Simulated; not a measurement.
# Ge: symmetry broken, then relaxed, part 4 of 4

This session takes Ge and sets out to break the symmetry and see whether a relaxation comes back and disturb the structure and relax it again.

DFT PBEsol, scalar-relativistic, plane waves, PAW. Earlier steps stand in the parts before.

### Step 9. Relaxation of the disturbed structure

Contents of input.yaml:

```yaml
crystal:
  lattice:
    - [5.675761452, 0.0, 0.0]
    - [0.0, -5.675761452, 0.0]
    - [0.0, 0.0, -5.675761452]
  atoms:
    - { symbol: Ge, position: [0.5048546213, 0.0069834981, 0.0029004613] }
    - { symbol: Ge, position: [0.0069953848, 0.496880003, 0.0014487066] }
    - { symbol: Ge, position: [-0.008614225, -0.0007520149, 0.5017112719] }
    - { symbol: Ge, position: [0.4988396301, 0.5020124981, 0.4995681133] }
    - { symbol: Ge, position: [0.752778207, 0.7500277943, 0.7485820138] }
    - { symbol: Ge, position: [0.2486518705, 0.2430766529, 0.7534369423] }
    - { symbol: Ge, position: [0.2489365475, 0.7471656305, 0.2486242848] }
    - { symbol: Ge, position: [0.7475579639, 0.2546059381, 0.2437282059] }
basis:
  ecutwfc: 420
kpoints:
  mp_grid: { grid: [6, 6, 6] }
hamiltonian:
  xc: pbesol
scf:
  occupations: { method: gaussian, width: 0.15 }
output:
  forces: true
  stress: true
  eigenvalues: true
relax:
  adjacent_minimum: "off"
  f_tol: 0.01
  max_steps: 80
  cell: { stress_tol: 0.1 }
```

Command:

```sh
> dft run input.yaml --threads 2 --pin off --max-ram 5120MiB --backend cpu --events-out ev --progress --plain --runs-dir out
```

Output:

```text
Warning: RAYON_NUM_THREADS=2 ignored (pool sized by the plan → 2); use --threads N
Engine: dft, x86_64-unknown-linux-gnu
Pseudopotentials: kind: paw
Pseudopotential: Ge, paw, valence charge 14, recommended cutoff 420 eV (normal), Ge.paw
Functional definition: PBEsol
  exchange = pbesol_x
  correlation = pbesol_c
Crystal: 8 atoms, lattice volume = 182.841 Å³
Basis set: ecut = 420 eV, 3575 PW (Γ), exchange–correlation on 80×80×80 points (8 copies of the dense FFT grid, shifted against one another)
Bands: 68, of which v1, the nominal top of the filled ones, is band 56 counted from 1 (55 counted from 0)
Symmetry: 1 space group operations
Space group: P1 (ITA 1), of the structure as read, at distance tolerance 5.7e-5 Å
k-points: 112 of 216 (time reversal used)
Non-local potential: Ge, projectors of the file, l = 0: 2, l = 1: 2, l = 2: 3, l = 3: 1
PAW form: soft (Blöchl's): semilocal exchange-correlation on the pseudo side does not see the compensation charge
PAW frozen core: Ge, regenerated for the run's functional, and the local potential with it (the file was generated under x = pbe(κ = 0.804, μ = 0.2195149727645171), c = pbe(β = 0.06672455060314922))
PAW one-centre angular grid: Ge, 590 points (default); XC on 64 Gauss nodes
Initial density: superposition of atomic densities (neutral atoms: chi_scale 0, normalization atom), corrected by the library's trained network
Initial wavefunctions: pseudopotential atomic-orbital guess
Functional: x = pbesol(κ = 0.804, μ = 0.12345679012345678), c = pbesol(β = 0.046)
SCF iter   1: F=—  HF=-34027.911993 eV  |F-HF|=—  |Δ(HF+E_count)|=         —  Δρ=2.57e-3  dr2=1.45e-2  ethr=1.77e-3  ⟨swp⟩=6.0  Hψ=26901  notcnv=0
preconditioner: auto → Kerker (q_TF=auto, 2.514 Å⁻¹)  [metal: Δε(μ)=0.126 eV  Ē_g=22.481 eV  σ=0.150 eV  W_gap=0.40  n_scr=56 (ndim 8)  ℏωp=29.1 eV  f_vac=0.078  D(μ)=0.34/eV (n_scr^D=0)]
SCF iter   2: F=—  HF=-34027.905745 eV  |F-HF|=—  |Δ(HF+E_count)|=   6.25e-3  Δρ=1.88e-3  dr2=8.40e-3  ethr=1.29e-5  ⟨swp⟩=1.0  Hψ=8935  notcnv=0
SCF iter   3: F=—  HF=-34027.906262 eV  |F-HF|=—  |Δ(HF+E_count)|=   5.17e-4  Δρ=1.01e-3  dr2=1.16e-3  ethr=7.50e-6  ⟨swp⟩=2.0  Hψ=13221  notcnv=0
SCF iter   4: F=—  HF=-34027.905358 eV  |F-HF|=—  |Δ(HF+E_count)|=   9.04e-4  Δρ=5.04e-4  dr2=4.17e-4  ethr=1.04e-6  ⟨swp⟩=2.0  Hψ=11425  notcnv=0
SCF iter   5: F=—  HF=-34027.905499 eV  |F-HF|=—  |Δ(HF+E_count)|=   1.41e-4  Δρ=1.93e-4  dr2=4.72e-5  ethr=3.72e-7  ⟨swp⟩=2.0  Hψ=13217  notcnv=0
SCF iter   6: F=—  HF=-34027.905626 eV  |F-HF|=—  |Δ(HF+E_count)|=   1.27e-4  Δρ=4.07e-5  dr2=1.26e-6  ethr=4.21e-8  ⟨swp⟩=2.0  Hψ=13226  notcnv=0
SCF iter   7: F=—  HF=-34027.905627 eV  |F-HF|=—  |Δ(HF+E_count)|=   1.24e-6  Δρ=1.89e-5  dr2=2.89e-7  ethr=1.13e-9  ⟨swp⟩=3.0  Hψ=13451  notcnv=0
SCF iter   8: F=-34027.905627 eV  HF=-34027.905627 eV  |F-HF|=1.06e-7  |Δ(HF+E_count)|=   2.19e-7  Δρ=6.86e-6  dr2=4.65e-8  ethr=8.93e-11  ⟨swp⟩=8.6  Hψ=30349  notcnv=0
SCF 1 converged in 8 iterations: F = -34027.905627 eV  dr2 = 4.65e-8
relax step   1: F+E_penalty+E_count = -34027.90562702 eV  Δ(F+E_penalty+E_count) = +0.000e0 eV  max|allowed force component| = 7.115e-1 eV/Å  Δτ_max = 0.0000 Å  P = +0.146 GPa  Ω = 182.841 Å³  (8 SCF iters, dr2 threshold 1.00e-7 eV, accepted)
Crystal: 8 atoms, lattice volume = 182.559 Å³
Basis set: ecut = 420 eV, 3621 PW (Γ), exchange–correlation on 80×80×80 points (8 copies of the dense FFT grid, shifted against one another)
Initial density: handed on by an earlier stage of this run
Initial wavefunctions: those handed on with the density
iter 1 solved again at ethr=4.94e-6 eV; its pass at ethr=3.10e-3 eV (dr2=5.53e-3 eV) is discarded
SCF iter   1: F=—  HF=-34027.969803 eV  |F-HF|=—  |Δ(HF+E_count)|=         —  Δρ=2.67e-3  dr2=5.81e-3  ethr=4.94e-6  ⟨swp⟩=2.4  Hψ=33316  notcnv=0
preconditioner: auto → Kerker (q_TF=auto, 2.515 Å⁻¹)  [metal: Δε(μ)=0.029 eV  Ē_g=22.541 eV  σ=0.150 eV  W_gap=0.11  n_scr=56 (ndim 8)  ℏωp=29.1 eV  f_vac=0.060  D(μ)=0.33/eV (n_scr^D=0)]
SCF iter   2: F=—  HF=-34027.969359 eV  |F-HF|=—  |Δ(HF+E_count)|=   4.44e-4  Δρ=1.49e-3  dr2=2.14e-3  ethr=4.94e-6  ⟨swp⟩=1.0  Hψ=7617  notcnv=0
SCF iter   3: F=—  HF=-34027.969122 eV  |F-HF|=—  |Δ(HF+E_count)|=   2.36e-4  Δρ=1.72e-4  dr2=7.51e-5  ethr=1.91e-6  ⟨swp⟩=2.7  Hψ=12489  notcnv=0
SCF iter   4: F=—  HF=-34027.969251 eV  |F-HF|=—  |Δ(HF+E_count)|=   1.29e-4  Δρ=6.11e-5  dr2=1.04e-5  ethr=6.71e-8  ⟨swp⟩=2.2  Hψ=13556  notcnv=0
SCF iter   5: F=—  HF=-34027.969250 eV  |F-HF|=—  |Δ(HF+E_count)|=   1.42e-6  Δρ=3.27e-5  dr2=3.65e-6  ethr=9.32e-9  ⟨swp⟩=2.0  Hψ=13891  notcnv=0
SCF iter   6: F=—  HF=-34027.969249 eV  |F-HF|=—  |Δ(HF+E_count)|=   3.36e-7  Δρ=1.33e-5  dr2=8.36e-7  ethr=3.26e-9  ⟨swp⟩=2.0  Hψ=13766  notcnv=0
SCF iter   7: F=-34027.969249 eV  HF=-34027.969250 eV  |F-HF|=2.25e-8  |Δ(HF+E_count)|=   7.21e-8  Δρ=3.75e-6  dr2=7.51e-8  ethr=7.14e-10  ⟨swp⟩=5.2  Hψ=24311  notcnv=0
SCF 2 converged in 7 iterations: F = -34027.969249 eV  dr2 = 7.51e-8
relax step   2: F+E_penalty+E_count = -34027.96924949 eV  Δ(F+E_penalty+E_count) = -6.362e-2 eV  max|allowed force component| = 1.015e-1 eV/Å  Δτ_max = 0.0487 Å  P = +0.136 GPa  Ω = 182.559 Å³  energy of the carried Pulay correction = +4.058e-5 eV  (7 SCF iters, dr2 threshold 8.00e-7 eV, accepted)
Crystal: 8 atoms, lattice volume = 183.117 Å³
Basis set: ecut = 420 eV, 3695 PW (Γ), exchange–correlation on 80×80×80 points (8 copies of the dense FFT grid, shifted against one another)
iter 1 solved again at ethr=7.12e-7 eV; its pass at ethr=3.10e-3 eV (dr2=7.98e-4 eV) is discarded
SCF iter   1: F=—  HF=-34027.972658 eV  |F-HF|=—  |Δ(HF+E_count)|=         —  Δρ=1.06e-3  dr2=8.84e-4  ethr=7.12e-7  ⟨swp⟩=2.0  Hψ=32346  notcnv=0
preconditioner: auto → Kerker (q_TF=auto, 2.514 Å⁻¹)  [metal: Δε(μ)=0.074 eV  Ē_g=22.528 eV  σ=0.150 eV  W_gap=0.26  n_scr=56 (ndim 8)  ℏωp=29.0 eV  f_vac=0.066  D(μ)=0.34/eV (n_scr^D=0)]
SCF iter   2: F=—  HF=-34027.972588 eV  |F-HF|=—  |Δ(HF+E_count)|=   7.02e-5  Δρ=6.09e-4  dr2=3.48e-4  ethr=7.12e-7  ⟨swp⟩=1.0  Hψ=7616  notcnv=0
SCF iter   3: F=—  HF=-34027.972683 eV  |F-HF|=—  |Δ(HF+E_count)|=   9.50e-5  Δρ=6.50e-5  dr2=7.58e-6  ethr=3.11e-7  ⟨swp⟩=2.0  Hψ=8846  notcnv=0
SCF iter   4: F=—  HF=-34027.972683 eV  |F-HF|=—  |Δ(HF+E_count)|=   8.81e-7  Δρ=2.85e-5  dr2=1.86e-6  ethr=6.41e-10  ⟨swp⟩=7.5  Hψ=32592  notcnv=0
SCF iter   5: F=-34027.972683 eV  HF=-34027.972683 eV  |F-HF|=8.57e-8  |Δ(HF+E_count)|=   9.24e-7  Δρ=1.33e-5  dr2=5.73e-7  ethr=6.41e-10  ⟨swp⟩=5.8  Hψ=26809  notcnv=0
SCF 3 converged in 5 iterations: F = -34027.972683 eV  dr2 = 5.73e-7
relax step   3: F+E_penalty+E_count = -34027.97268259 eV  Δ(F+E_penalty+E_count) = -3.433e-3 eV  max|allowed force component| = 2.083e-3 eV/Å  Δτ_max = 0.0180 Å  P = -0.067 GPa  Ω = 183.117 Å³  energy of the carried Pulay correction = -3.979e-5 eV  (5 SCF iters, dr2 threshold 7.18e-7 eV, accepted)
Initial wavefunctions: pseudopotential atomic-orbital guess (no wavefunctions were taken with the density)
iter 1 solved again at ethr=3.66e-7 eV; its pass at ethr=3.10e-3 eV (dr2=4.10e-4 eV) is discarded
SCF iter   1: F=—  HF=-34027.953267 eV  |F-HF|=—  |Δ(HF+E_count)|=         —  Δρ=1.03e-3  dr2=5.75e-5  ethr=3.66e-7  ⟨swp⟩=2.1  Hψ=41342  notcnv=0
preconditioner: auto → Kerker (q_TF=auto, 2.514 Å⁻¹)  [metal: Δε(μ)=0.084 eV  Ē_g=22.534 eV  σ=0.150 eV  W_gap=0.30  n_scr=56 (ndim 8)  ℏωp=29.0 eV  f_vac=0.066  D(μ)=0.34/eV (n_scr^D=0)]
SCF iter   2: F=—  HF=-34027.967520 eV  |F-HF|=—  |Δ(HF+E_count)|=   1.43e-2  Δρ=5.20e-4  dr2=1.04e-5  ethr=5.14e-8  ⟨swp⟩=2.2  Hψ=9429  notcnv=0
SCF iter   3: F=—  HF=-34027.972583 eV  |F-HF|=—  |Δ(HF+E_count)|=   5.06e-3  Δρ=8.15e-5  dr2=1.63e-6  ethr=9.25e-9  ⟨swp⟩=2.9  Hψ=9722  notcnv=0
SCF iter   4: F=—  HF=-34027.972674 eV  |F-HF|=—  |Δ(HF+E_count)|=   9.02e-5  Δρ=1.73e-5  dr2=6.70e-7  ethr=1.45e-9  ⟨swp⟩=2.0  Hψ=13646  notcnv=0
SCF iter   5: F=—  HF=-34027.972675 eV  |F-HF|=—  |Δ(HF+E_count)|=   1.26e-6  Δρ=7.74e-6  dr2=2.48e-7  ethr=5.98e-10  ⟨swp⟩=2.0  Hψ=13193  notcnv=0
SCF iter   6: F=—  HF=-34027.972675 eV  |F-HF|=—  |Δ(HF+E_count)|=   1.13e-7  Δρ=1.77e-6  dr2=1.11e-8  ethr=2.22e-10  ⟨swp⟩=2.0  Hψ=9413  notcnv=0
SCF iter   7: F=-34027.972675 eV  HF=-34027.972675 eV  |F-HF|=2.18e-10  |Δ(HF+E_count)|=   8.33e-9  Δρ=2.69e-7  dr2=1.69e-10  ethr=1.00e-12  ⟨swp⟩=5.2  Hψ=31232  notcnv=0
SCF 4 converged in 7 iterations: F = -34027.972675 eV  dr2 = 1.69e-10
relax step   4: F+E_penalty+E_count = -34027.97267492 eV  Δ(F+E_penalty+E_count) = +7.675e-6 eV  max|allowed force component| = 2.096e-3 eV/Å  Δτ_max = 0.0000 Å  P = -0.067 GPa  Ω = 183.117 Å³  stress off target by 7.94e-2 GPa  SCF on the basis re-selected at this cell (its energy is not comparable with the rows above)  (7 SCF iters)
basis re-selected at this cell: Δ(F+E_penalty+E_count) = +7.675e-6 eV, ΔP = -0.000 GPa vs the last step (what re-selecting the basis moved, of the pressure what is left beyond the Pulay correction that the steps carried, after the strain that the cell walked since its last selection, with what the two solves' SCF thresholds leave and, on support functions, any second-order correction that the steps lacked; it is no measure of the basis error at this ecutwfc). This SCF's stress stands 7.94e-2 GPa from its target on what of the cell is left free (relax.cell.stress_tol is 1.00e-1 GPa) and its largest allowed force component is 2.10e-3 eV/Å (relax.f_tol is 1.00e-2 eV/Å): within both
SCF converged after 7 iterations
Free energy (F): -34027.972675 eV
Harris-Foulkes:  -34027.972675 eV  (|F-HF|=2.18e-10)
Internal energy: -34027.968807 eV  (E = F + TS)
E sigma→0 (E₀):  -34027.970741 eV
Entropy (-TS):   -0.003868 eV (-0.483 meV/atom)
Fermi energy:    8.309182 eV
--- Per-component energies (eV) ---
  E_band       = -1223.991965
  E_kinetic    = 891.786557
  E_local      = -19840.002577  (includes V_loc(G=0)·N_el)
  E_nonlocal   = 3360.800891
  E_hartree    = 8693.396942
  E_xc         = -599.501011
  E_vxc        = -517.522597  (∫ρ·V_xc dr)
  E_paw        = -15832.631536  (= ΣΔE_a)
  E_vpaw       = -2505.849080  (= ΣTr[D̂ρ^β])
  E_aug_tail   = 0.001944  (compensation charges beyond the density's cutoff)
  E_ewald      = -10709.163507
  E_core_change = 7.343490  (= ΣΔE_core)
  E_smearing   = -0.003868  (= −TS)
  E_closure    = -0.000000  (closes the sum)
  Σ components = -34027.972675   (vs F -34027.972675, Δ=0.00e0)
--- Forces (eV/Å), atoms counted from 1 ---
  atom   1  Ge    -0.00021625    -0.00087417    -0.00062277
  atom   2  Ge    -0.00179008    -0.00036289    -0.00091202
  atom   3  Ge     0.00179371    -0.00061890    -0.00102472
  atom   4  Ge     0.00114797     0.00042055    -0.00002900
  atom   5  Ge    -0.00053128    -0.00011349     0.00046248
  atom   6  Ge    -0.00019854    -0.00154138    -0.00009326
  atom   7  Ge    -0.00044057     0.00099391     0.00149343
  atom   8  Ge     0.00023500     0.00209640     0.00072584
  max |Σ_I F_I| component: 4.47e-8 eV/Å
--- Stress (GPa, compression-positive) ---
       -0.069839      -0.009218      -0.008689
       -0.009218      -0.067400       0.003577
       -0.008689       0.003577      -0.064538
  P = ⅓ Tr σ = -0.0673 GPa (-0.673 kbar)
--- Band table (eV; the first three rows and the last of 112) ---
  k-point 0: bands = ["-16.5328", "-16.5328", "-16.5328", "-16.5328", "-16.5327", "-16.5327", "-16.4998", "-16.4997", "-16.4997", "-16.4643", "-16.4643", "-16.4489", "-16.4489", "-16.4489", "-16.4489", "-16.4489", "-16.4489", "-16.3528", "-16.3528", "-16.3527", "-16.3527", "-16.3527", "-16.3527", "-16.2970", "-16.2969", "-16.2969", "-16.2968", "-16.2968", "-16.2968", "-16.2587", "-16.2586", "-16.2585", "-16.2464", "-16.2464", "-16.2058", "-16.2058", "-16.2057", "-16.2057", "-16.2057", "-16.2057", "-4.4158", "-0.5643", "-0.5642", "-0.5641", "-0.5639", "-0.5637", "-0.5635", "5.2455", "5.2460", "5.2468", "5.2478", "5.2481", "5.2482", "8.1786", "8.2941", "8.2952", "8.2972", "8.9688", "8.9694", "8.9705", "8.9718", "8.9723", "8.9724", "10.8165", "10.8170", "10.8185", "14.4910", "17.6802"]
  k-point 1: bands = ["-16.5368", "-16.5367", "-16.5367", "-16.5367", "-16.5309", "-16.5308", "-16.5042", "-16.5024", "-16.5022", "-16.4755", "-16.4604", "-16.4528", "-16.4398", "-16.4398", "-16.4398", "-16.4398", "-16.4165", "-16.3811", "-16.3534", "-16.3534", "-16.3534", "-16.3534", "-16.3292", "-16.3247", "-16.3048", "-16.3048", "-16.3047", "-16.3047", "-16.2777", "-16.2689", "-16.2548", "-16.2546", "-16.2499", "-16.2357", "-16.2091", "-16.2090", "-16.2024", "-16.2023", "-16.2023", "-16.2023", "-4.3034", "-1.6938", "-0.5412", "-0.5410", "-0.5407", "-0.5404", "0.7110", "4.9921", "4.9928", "4.9936", "4.9939", "5.3630", "5.3655", "6.6487", "7.8291", "7.8315", "8.7864", "9.4457", "9.5422", "9.5433", "9.5449", "9.5455", "9.7750", "10.4679", "11.4227", "11.4241", "15.0940", "16.3380"]
  k-point 2: bands = ["-16.5434", "-16.5433", "-16.5433", "-16.5433", "-16.5254", "-16.5253", "-16.5091", "-16.5090", "-16.5083", "-16.4947", "-16.4491", "-16.4279", "-16.4202", "-16.4201", "-16.4201", "-16.4201", "-16.4078", "-16.3805", "-16.3634", "-16.3563", "-16.3563", "-16.3562", "-16.3562", "-16.3209", "-16.3209", "-16.3208", "-16.3208", "-16.3083", "-16.2989", "-16.2603", "-16.2473", "-16.2445", "-16.2443", "-16.2300", "-16.2182", "-16.2181", "-16.1965", "-16.1965", "-16.1965", "-16.1965", "-3.9677", "-2.6509", "-0.4930", "-0.4928", "-0.4923", "-0.4921", "2.0975", "4.5842", "4.5846", "4.5852", "4.5854", "5.0852", "5.7109", "5.7134", "7.0155", "7.0179", "8.8854", "9.8153", "10.1777", "10.9151", "10.9164", "10.9182", "10.9189", "10.9378", "12.6514", "12.6524", "14.7614", "14.7630"]
  k-point 111: bands = ["-16.5236", "-16.5236", "-16.5236", "-16.5236", "-16.5235", "-16.5235", "-16.5235", "-16.5235", "-16.4823", "-16.4823", "-16.4823", "-16.4822", "-16.4235", "-16.4235", "-16.4235", "-16.4235", "-16.4235", "-16.4234", "-16.4234", "-16.4234", "-16.2930", "-16.2930", "-16.2930", "-16.2930", "-16.2929", "-16.2929", "-16.2929", "-16.2929", "-16.2790", "-16.2789", "-16.2789", "-16.2789", "-16.2194", "-16.2193", "-16.2193", "-16.2193", "-16.2193", "-16.2192", "-16.2192", "-16.2192", "-2.3457", "-2.3452", "-2.3451", "-2.3441", "0.7195", "0.7198", "0.7199", "0.7206", "6.9027", "6.9036", "6.9038", "6.9041", "6.9049", "6.9054", "6.9055", "6.9057", "8.3764", "8.3791", "8.3795", "8.3805", "11.9912", "11.9917", "11.9924", "11.9926", "11.9930", "11.9930", "11.9932", "11.9935"]
--- Relaxed structure (3 steps of the walk, 3 accepted, 1 SCFs on fresh bases) ---
  F+E_penalty+E_count = -34027.97267492 eV   max|allowed force component| = 2.096e-3 eV/Å   (the final SCF, on the basis selected at the relaxed cell)
  cell:  # Å, volume = 183.1172 Å³
    - [5.678833550771642, 0.0005611824481191151, 0.0004932834327850463]
    - [-0.0005611824481191151, -5.678635153351491, 0.00021642120764168906]
    - [-0.0004932834327850463, 0.00021642120764168906, -5.678401177665787]
  atoms:
    - { symbol: Ge, position: [0.5000874044053438, -3.973741532817396e-5, 1.1617489167496833e-5] }
    - { symbol: Ge, position: [0.000208843012998717, 0.49995799975386696, -5.329969873282825e-5] }
    - { symbol: Ge, position: [-0.0002177761065626498, -5.215188574445721e-7, 0.4998954080805319] }
    - { symbol: Ge, position: [0.4998921032581994, 0.5000211301422263, 0.5000688174844047] }
    - { symbol: Ge, position: [0.7500585177509685, 0.7499239218365382, 0.7500733953823668] }
    - { symbol: Ge, position: [0.2500049021137771, 0.24979665653653402, 0.7499537329649983] }
    - { symbol: Ge, position: [0.25001188966010357, 0.7501087035325272, 0.25007667061110694] }
    - { symbol: Ge, position: [0.7499541160051714, 0.2502318472324937, 0.24997365758615678] }
```

It took 1.7 min on 2 threads of AMD EPYC 9R45 (Zen 5), shared host; peak memory 1.2 GiB.

The steps of the relaxation:

```
step  energy from step 1 (eV/cell)  largest force component (eV/Å)  pressure (GPa)  volume (Å³)
   1                        0.0000                          0.7115            0.15       182.84
   2                       -0.0636                          0.1015            0.14       182.56
   3                       -0.0671                          0.0021           -0.07       183.12
   4                       -0.0670                          0.0021           -0.07       183.12
```

Step 1 is the start. Step 4 repeats the geometry before it on a plane-wave basis chosen anew for that cell, so its energy need not be comparable with the rows above.

|  | before | after | change |
| --- | --- | --- | --- |
| a (Å) | 5.676 | 5.679 | +0.1 % |
| b (Å) | 5.676 | 5.679 | +0.1 % |
| c (Å) | 5.676 | 5.678 | 0.0 % |
| γ (°) | 90.00 | 90.01 | 0.0 % |
| volume (Å³/atom) | 22.86 | 22.89 | +0.2 % |
| shortest distance (Å) | 2.396 | 2.459 | +2.6 % |
| space group (0.01 Å) | P1 | Fd-3m | changed |

### Step 10. Results

What follows sums up all 4 parts. Changes of volume or cell count from the first structure of part 1.

| quantity | value |
| --- | --- |
| cost of the disturbance (symmetry broken, then relaxed, step 3) | 47.5 meV/atom |
| end of the relaxation, from the reference (symmetry broken, then relaxed, step 3) | -0.0 meV/atom |
| final space group (symmetry broken, then relaxed, step 3) | Fd-3m (tolerance 0.05 Å; reference Fd-3m) |
| volume change (symmetry broken, then relaxed, step 3) | +0.01 % |
| cost of the disturbance (symmetry broken, then relaxed, step 7) | 8.4 meV/atom |
| end of the relaxation, from the reference (symmetry broken, then relaxed, step 7) | +0.0 meV/atom |
| final space group (symmetry broken, then relaxed, step 7) | Fd-3m (tolerance 0.05 Å; reference Fd-3m) |
| volume change (symmetry broken, then relaxed, step 7) | +0.15 % |

What this shows: Symmetry broken, then relaxed, step 3: it comes back to the reference (within 1.5 meV/atom), so the structure resists this disturbance. Symmetry broken, then relaxed, step 7: the relaxation returns to the undisturbed structure, within 1.5 meV/atom: a sign of a true local minimum against this disturbance.
